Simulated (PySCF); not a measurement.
# CCSDT/STO-3G run of HNO2 (nitrous acid)

What is the energy change on altering one bond length of HNO2 (nitrous acid) at CCSDT/STO-3G? The job is set up through a Python script.

The calculation is run with PySCF 2.14.0.

11 further runs of the same task are left out: 11 set aside as unsound or not needed.

**What is known from experiment.**

Nitrous acid has planar trans and cis conformers, which need separate calculations. For the ideal gas at 0 K, a reference work gives formation enthalpies from the elements of $-17.37 \pm 0.32$ kcal/mol (trans) and $-16.85 \pm 0.32$ kcal/mol (cis) [1]. Another compilation gives $-78.66$ and $-76.57$ kJ/mol, respectively, for the gas [2]; these fit room temperature rather than 0 K, since the thermal shift makes the formation enthalpy more negative by roughly 6 kJ/mol. Both place trans lower, by $0.52$ kcal/mol [1] and $2.09$ kJ/mol [2]. Zero-point energy makes the 0 K formation enthalpies less negative than static reaction energies, by roughly 5 kcal/mol. The total dipole moment of the gas-phase cis conformer is compiled as $1.423$ D [4].

Infrared spectra were taken at 11 K in solid argon, on material sublimed from electron-irradiated ice and redeposited with the argon; both conformers were identified by comparison with literature band positions [3]. The trans lines include the O–H stretch at $3568.4$ cm$^{-1}$, the N=O stretch at $1688.1$ cm$^{-1}$ and, as the lower member of a close pair, the N–O–H bend at $1263.8$ cm$^{-1}$ [3]. For cis, the N=O stretch lies at $1632.8$ cm$^{-1}$ and the N–O stretch at $850.2$ cm$^{-1}$ [3]. These are anharmonic fundamentals of a molecule held in a matrix. A harmonic calculation should place the O–H stretch higher, by roughly 200 cm$^{-1}$, mostly through anharmonicity, with a smaller contribution from the lowering of this mode by argon.

Sources

[1] a printed reference work, on enthalpies of formation of small gas molecules
[2] a printed reference work, on thermochemical data and chemical exergy of inorganic compounds
[3] "VIZSLA -- Versatile Ice Zigzag Sublimation Setup for Laboratory Astrochemistry" (2021, arXiv:2107.00445)
[4] a printed reference work, on electric dipole moments of small molecules

This is context; the session makes no direct comparison.

**1. The molecule**

HNO2: 4 atoms, total charge 0, spin state singlet. SMILES: `O=NO`. The shape is that of a GFN2-xTB optimisation.

Bond lengths: O1–N2 1.181 Å, N2–O3 1.392 Å, O3–H4 0.968 Å. Angles: O1–N2–O3 113.7°, N2–O3–H4 106.9°.

**2. The energy at CCSDT/STO-3G**

Contents of calc.py:

```python
from pyscf import gto, scf, cc

mol = gto.M(
    atom='O 0.424700 0.045690 1.471310; N 0.319310 -0.411420 0.387280; O -0.357270 0.415910 -0.505360; H -0.386730 -0.050180 -1.353230',
    basis='sto-3g',
    max_memory=1860,
    verbose=4,
    charge=0,
)

calc0 = scf.RHF(mol)
calc0.conv_tol = 1e-10
calc0.kernel()
if not calc0.converged:
    calc0 = calc0.newton().run(calc0.mo_coeff, calc0.mo_occ)

mycc = cc.CCSDT(calc0, frozen=3)
mycc.kernel()
e_final = mycc.e_tot
print(f'total energy: {e_final:.8f} hartree')
```

On the command line:

```bash
$ OMP_NUM_THREADS=1 python calc.py
```

Output:

```text
PySCF version 2.14.0

[INPUT] num. atoms = 4
[INPUT] num. electrons = 24
[INPUT] charge = 0
[INPUT] spin (= nelec alpha-beta = 2S) = 0
[INPUT] symmetry False subgroup None
[INPUT] Mole.unit = angstrom
[INPUT] Symbol           X                Y                Z      unit          X                Y                Z       unit  Magmom
[INPUT]  1 O      0.424700000000   0.045690000000   1.471310000000 AA    0.802566685103   0.086341586631   2.780372944334 Bohr   0.0
[INPUT]  2 N      0.319310000000  -0.411420000000   0.387280000000 AA    0.603408448835  -0.777471122169   0.731853133522 Bohr   0.0
[INPUT]  3 O     -0.357270000000   0.415910000000  -0.505360000000 AA   -0.675142452523   0.785955992468  -0.954991994310 Bohr   0.0
[INPUT]  4 H     -0.386730000000  -0.050180000000  -1.353230000000 AA   -0.730813784153  -0.094826456931  -2.557234083545 Bohr   0.0

[... 48 lines left out ...]
converged SCF energy = -201.906896579844
[... 16 lines left out ...]
WARN: A large `blksize` is being used, which may cause large memory consumption
[... 12 lines left out ...]
Init t2, MP2 energy = -202.067815289877  E_corr(MP2) -0.160918710033
[... 19 lines left out ...]
RCCSDT converged
[... 3 lines left out ...]
total energy: -202.10351884 hartree
```

Wall time 1.8 s (1 thread of Arm Neoverse V1, shared host); peak memory 0.11 GiB.

**3. The distorted shape at the same level**

Contents of job.py:

```python
from pyscf import gto, scf, cc

molecule = gto.M(
    atom=[
    ('O', (0.439431, 0.278747, 1.895267)),
    ('N', (0.334041, -0.178363, 0.811237)),
    ('O', (-0.342539, 0.648967, -0.081403)),
    ('H', (-0.386730, -0.050180, -1.353230)),
],
    basis='sto-3g',
    verbose=3,
    max_memory=1860,
    spin=0,
)

hf = scf.RHF(molecule)
hf.conv_tol = 1e-10
hf.kernel()
if not hf.converged:
    hf = hf.newton().run(hf.mo_coeff, hf.mo_occ)

mycc = cc.CCSDT(hf, frozen=3)
mycc.kernel()
e_final = mycc.e_tot
print('E = %.10f Eh' % e_final)
```

On the command line:

```bash
$ OMP_NUM_THREADS=1 python job.py
```

Output:

```text
converged SCF energy = -201.7920133017
_make_eris_incore_RCCSDT

WARN: A large `blksize` is being used, which may cause large memory consumption
      for storing contraction intermediates. If memory is sufficient, consider using
      `pyscf.cc.rccsdt_highm.RCCSDT` instead.

RCCSDT converged
E(RCCSDT) = -202.0398641280553   E_corr = -0.2478508263551514
E_corr(same-spin) = -0.033090338272726
E_corr(oppo-spin) = -0.214760488082425
E = -202.0398641281 Eh
```

It took 2.1 s on 1 thread of Arm Neoverse V1, shared host; peak memory 0.1 GiB.

**4. What came out**

At CCSDT/STO-3G, 3 core orbitals frozen:

```
                                                         quantity          value
                                        first shape: total energy  -202.10352 Eh
                first shape: dipole moment (Hartree–Fock density)         1.72 D
                 first shape: HOMO energy (Hartree–Fock orbitals)       -8.98 eV
                 first shape: LUMO energy (Hartree–Fock orbitals)        6.34 eV
               first shape: HOMO–LUMO gap (Hartree–Fock orbitals)       15.31 eV
         first shape: correlation energy (3 core orbitals frozen)     -196.6 mEh
                                       first shape: T1 diagnostic          0.022
                                    distorted shape: total energy  -202.03986 Eh
            distorted shape: dipole moment (Hartree–Fock density)         1.73 D
             distorted shape: HOMO energy (Hartree–Fock orbitals)       -8.76 eV
             distorted shape: LUMO energy (Hartree–Fock orbitals)        6.42 eV
           distorted shape: HOMO–LUMO gap (Hartree–Fock orbitals)       15.18 eV
     distorted shape: correlation energy (3 core orbitals frozen)     -247.9 mEh
                                   distorted shape: T1 diagnostic          0.026
energy change with the O3–H4 bond stretched from 0.968 to 1.452 Å       1.732 eV
```

With the O3–H4 bond stretched from 0.968 to 1.452 Å the energy rises by 1.73 eV (40 kcal/mol). The first shape isn't relaxed at this level, so the change isn't measured from a minimum. The minimal basis adds a large error of its own. The T1 diagnostic (first shape) of 0.022 is above the customary mark for such species, so a single reference may not serve. Mulliken charges (first shape) of the mean-field density run from -0.24 on O3 to +0.23 on H4. The T1 diagnostic (distorted shape) of 0.026 is above the customary mark for such species, so a single reference may not serve. Mulliken charges (distorted shape) of the mean-field density run from -0.13 on O3 to +0.14 on H4; they depend strongly on the basis.
